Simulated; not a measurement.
**CH2O2: composite energy at a relaxed geometry from a Python script**

Aim: a composite energy at a relaxed geometry, for CH2O2, run from a script.

Computed with the Python package of the program. The levels of theory stand in the script.

**The experiment to reproduce.**

The thermochemical, structural and electrical data below are compiled values for the gas; the vibrational bands come from ices.

The formation enthalpy from the elements at 298 K is −378.6 kJ/mol [1], and another reference work gives a standard gas-phase value of −378.7 kJ/mol [3]. At 0 K the values are −371.6 kJ/mol [1] and −371.4 kJ/mol [2]. The 0 K pair is the simpler target, but a static atomisation energy must first be lowered by the molecule's zero-point energy, roughly 90 kJ/mol. A compiled atomisation enthalpy of 481.4 kcal/mol [11] rests on an old heat of formation and lies about 4 kcal/mol below the modern 298 K value, so it should not serve as a benchmark.

The proton affinity is 742.0 kJ/mol [7]; the carbonyl oxygen is the favoured site of protonation. The first ionisation energy is 11.33 eV [4], which matches the known adiabatic threshold; a vertical calculation should come out higher.

The dipole moment is 1.41 D [10]. This is the size known for the more stable conformer, whose hydroxyl hydrogen points towards the carbonyl oxygen. The other conformer has a dipole more than twice as large, so the conformer must be checked before comparing.

Rotational spectroscopy gives A = 77512.23 MHz, B = 12055.1 MHz and C = 10416.15 MHz in the A-reduction [6]. A separate ground-state value, A₀ = 2.58548 cm⁻¹ [5], agrees with the first of these to within about 2 MHz.

An older structure, derived from the spectra of several isotopic species, has bond lengths of 1.202 Å for C=O, 1.343 Å for C–O, 1.097 Å for C–H and 0.972 Å for O–H [5]. The angles are 124.9° for O–C=O, 124.1° for H–C=O and 106.3° for C–O–H [5]. Disagreements of a few thousandths of an ångström with a computed equilibrium geometry carry little weight.

The vibrational bands are a guide to assignment rather than a test of free-molecule frequencies. In CO or CO₂ ice containing about 10% HCOOH, infrared transmission shows a C–O stretch at 1154 cm⁻¹, assigned to the monomer and strongest in CO₂ [8]. In a 1:1 ice with water at 15 K, the C–O stretch is placed at 1211 cm⁻¹ [9]. The first is the closer to the free molecule, where this mode lies near 1100 cm⁻¹; hydrogen bonding to water probably accounts for much of the difference.

The same water ice gives the C=O stretch at 1685 cm⁻¹, the C–H stretch at 2932 cm⁻¹ and a C–H bend at 1067 cm⁻¹ [9]. The C=O band overlaps the water bend and lies well below its usual gas-phase position, by roughly 90 cm⁻¹. A further band at 1380 cm⁻¹ is labelled an OH/CH stretch [9], though at that wavenumber it can only be a bending mode.

Sources

[1] a printed reference work, on atmospheric reaction rates and gas-phase formation enthalpies
[2] a printed reference work, on standard thermodynamic properties of substances
[3] a printed reference work, on standard thermodynamic properties of chemical substances
[4] a printed reference work, on gas-phase proton affinities and ionisation energies
[5] a printed reference work, on rotational constants and structures of polyatomic molecules
[6] a printed reference work, on rotational and centrifugal distortion constants of asymmetric rotors
[7] a printed reference work, on gas-phase proton affinities of small molecules
[8] "Infrared spectroscopy of HCOOH in interstellar ice analogues" (2007, arXiv:0705.0002)
[9] "Processing of formic acid-containing ice by heavy and energetic cosmic ray analogues" (2014, arXiv:1411.1991)
[10] a printed reference work, on gas-phase electric dipole moments of small molecules
[11] a printed reference work, on atomization energies and formation heats of organic molecules

The values used for the comparison:

A printed reference work, monograph reports, for the gas of CH2O2: rotational constant 10416.1 MHz.

The results are compared with them further down.

**1. Starting point**

Bond lengths: O1–C2 1.225 Å, C2–O3 1.335 Å, C2–H4 1.066 Å, O3–H5 0.984 Å. Angles: O1–C2–O3 122.7°, O1–C2–H4 128.4°, O3–C2–H4 108.6°, C2–O3–H5 104.4°.

No structure file is read: the coordinates are typed or built in the script.

**2. The script**

Input file run_composite.py:

```python
"""Relax CH2O2 cheaply, then refine its energy."""

import itertools

import dft as az
from ase.data import atomic_numbers, covalent_radii
import numpy as np

GEOMETRY = """
O    -0.35370   -0.41250    1.21590
C    -0.25260   -0.35560   -0.00360
O     0.44890    0.59500   -0.62590
H    -0.58850   -1.05980   -0.72960
H     0.79580    1.15930    0.10170
"""


def main() -> None:
    system = az.Crystal.molecule()
    for line in GEOMETRY.strip().splitlines():
        symbol, *xyz = line.split()
        system = system.atom(symbol, [float(v) for v in xyz])

    job = system.calculation()
    job = job.basis(gaussian="def2-SVP")
    job = job.functional("b3lyp")
    symbols = [site.symbol for site in system.cartesian_sites]
    start = np.array([site.position_ang for site in system.cartesian_sites], dtype=float)
    report = job.relax(force_tolerance=0.01).run(threads=1, pin="off").report
    end = np.array(report["positions_ang"])
    # pairs closer than 1.2 times the sum of covalent radii, before or after
    radius = [covalent_radii[atomic_numbers[s]] for s in symbols]
    span = lambda where, i, j: np.linalg.norm(where[i] - where[j])
    bonded = [(i, j) for i, j in itertools.combinations(range(len(symbols)), 2) if min(span(start, i, j), span(end, i, j)) < 1.2 * (radius[i] + radius[j])]
    print("pair        before    after (A)")
    for i, j in bonded:
        print(f"{symbols[i]}{i}-{symbols[j]}{j}".ljust(10), f"{span(start, i, j):8.4f} {span(end, i, j):8.4f}")

    minimum = az.Crystal.molecule()
    for symbol, place in zip(symbols, end):
        minimum = minimum.atom(symbol, place.tolist())
    at_minimum = minimum.calculation()
    # MP2 extrapolated to the basis limit, plus the small-basis difference CCSD(T) - MP2
    level = lambda method, basis: at_minimum.basis(gaussian=basis).correlation(method).run(threads=1, pin="off").report
    small, large, cluster = level("mp2", "cc-pVDZ"), level("mp2", "cc-pVTZ"), level("ccsd_t", "cc-pVDZ")
    corr = lambda each: (each["free_energy_ev"] - each["reference_energy_ev"]) / 27.211386246
    mp2_limit = (27 * corr(large) - 8 * corr(small)) / 19
    pieces = {"HF / cc-pVTZ": large["reference_energy_ev"] / 27.211386246, "MP2 correlation, DZ-TZ limit": mp2_limit, "CCSD(T) - MP2 / cc-pVDZ": corr(cluster) - corr(small)}
    for name, value in pieces.items():
        print(f"{name:32s} {value:14.6f} Ha")
    print(f"{'sum':32s} {sum(pieces.values()):14.6f} Ha")
    print("T1 diagnostic", round(cluster["correlation"]["coupled_cluster"]["t1_diagnostic"], 4))


if __name__ == "__main__":
    main()
```

**3. What the engine is handed**

The package turns the script's settings into the engine's input (first run):

```yaml
crystal:
  periodic: [false, false, false]
  atoms:
    - { symbol: O, position_ang: [-0.3537, -0.4125, 1.2159] }
    - { symbol: C, position_ang: [-0.2526, -0.3556, -0.0036] }
    - { symbol: O, position_ang: [0.4489, 0.595, -0.6259] }
    - { symbol: H, position_ang: [-0.5885, -1.0598, -0.7296] }
    - { symbol: H, position_ang: [0.7958, 1.1593, 0.1017] }
basis:
  gaussian:
    orbitals: def2-SVP
hamiltonian:
  xc: b3lyp
relax:
  f_tol: 0.01
```

**4. Running it**

Started as:

```bash
$ python run_composite.py
```

Output:

```text
pair        before    after (A)
O0-C1        1.2250   1.1990
C1-O2        1.3353   1.3402
C1-H3        1.0657   1.1111
O2-H4        0.9840   0.9748
HF / cc-pVTZ                        -188.840623 Ha
MP2 correlation, DZ-TZ limit          -0.685245 Ha
CCSD(T) - MP2 / cc-pVDZ               -0.027646 Ha
sum                                 -189.553515 Ha
T1 diagnostic 0.017
```

It took 22 s on 1 thread of Arm Neoverse N1, shared host; peak memory 0.23 GiB.

**5. Path of the relaxation of run 0**

The steps of the relaxation:

| step | E - E(step 1) (eV) | largest force component (eV/Å) |
| --- | --- | --- |
| 1 | 0.0000 | 2.8710 |
| 2 | 0.2334 | 3.0566 |
| 3 | 0.1061 | 6.0378 |
| 4 | -0.0879 | 0.4451 |
| 5 | -0.0938 | 0.2233 |
| 6 | -0.0942 | 0.1624 |
| 7 | -0.0950 | 0.0439 |
| 8 | -0.0951 | 0.0244 |
| 9 | -0.0951 | 0.0182 |
| 10 | -0.0951 | 0.0002 |

Step 1 is the start. Steps 2, 3 were tried and not accepted.

Before: Bond lengths: O1–C2 1.225 Å, C2–O3 1.335 Å, C2–H4 1.066 Å, O3–H5 0.984 Å. Angles: O1–C2–O3 122.7°, O1–C2–H4 128.4°, O3–C2–H4 108.6°, C2–O3–H5 104.4°.

After: Bond lengths: O1–C2 1.199 Å, C2–O3 1.340 Å, C2–H4 1.111 Å, O3–H5 0.975 Å. Angles: O1–C2–O3 125.2°, O1–C2–H4 125.3°, O3–C2–H4 109.5°, C2–O3–H5 107.2°.

Run 0 is this relaxation; the runs after it count from 1.

**6. The runs side by side**

The 3 runs, in the order started:

| run | basis | method | energy (eV) | iterations in all | CPU time (s) |
| --- | --- | --- | --- | --- | --- |
| 1 | cc-pVDZ | mp2 | -5150.5958 | 12 | 0.38 |
| 2 | cc-pVTZ | mp2 | -5155.7634 | 12 | 1.6 |
| 3 | cc-pVDZ | ccsd_t | -5151.3481 | 19 | 1.4 |

**7. Outcome**

```
        quantity           value
   T1 diagnostic           0.017
composite energy  -189.553515 Ha
   runs compared               3
```

What this shows: All 3 runs converged, in 12 to 19 cycles. A T1 diagnostic under about 0.02 supports a single-reference treatment, as here. The relaxed geometry gives a rotational constant C of 10461 MHz for the commonest isotopes; measured is 10416.1 MHz (a printed reference work, monograph), a miss of +0.4 %. Ground-state constants hold zero-point motion. Run 0: The relaxation took 7 moves; the largest shift is 0.054 Å, of atom 5 (H). Reading the output:
- The sum leaves out core correlation, relativity, the Hartree-Fock basis error and zero-point energy; a DZ-TZ extrapolation is rough.
- b3lyp holds the VWN-RPA fit, as in Gaussian; the form of ORCA and Turbomole is b3lyp5.
- Inner cores stay frozen, so this is valence correlation.
- An extrapolation from small basis sets is rough.
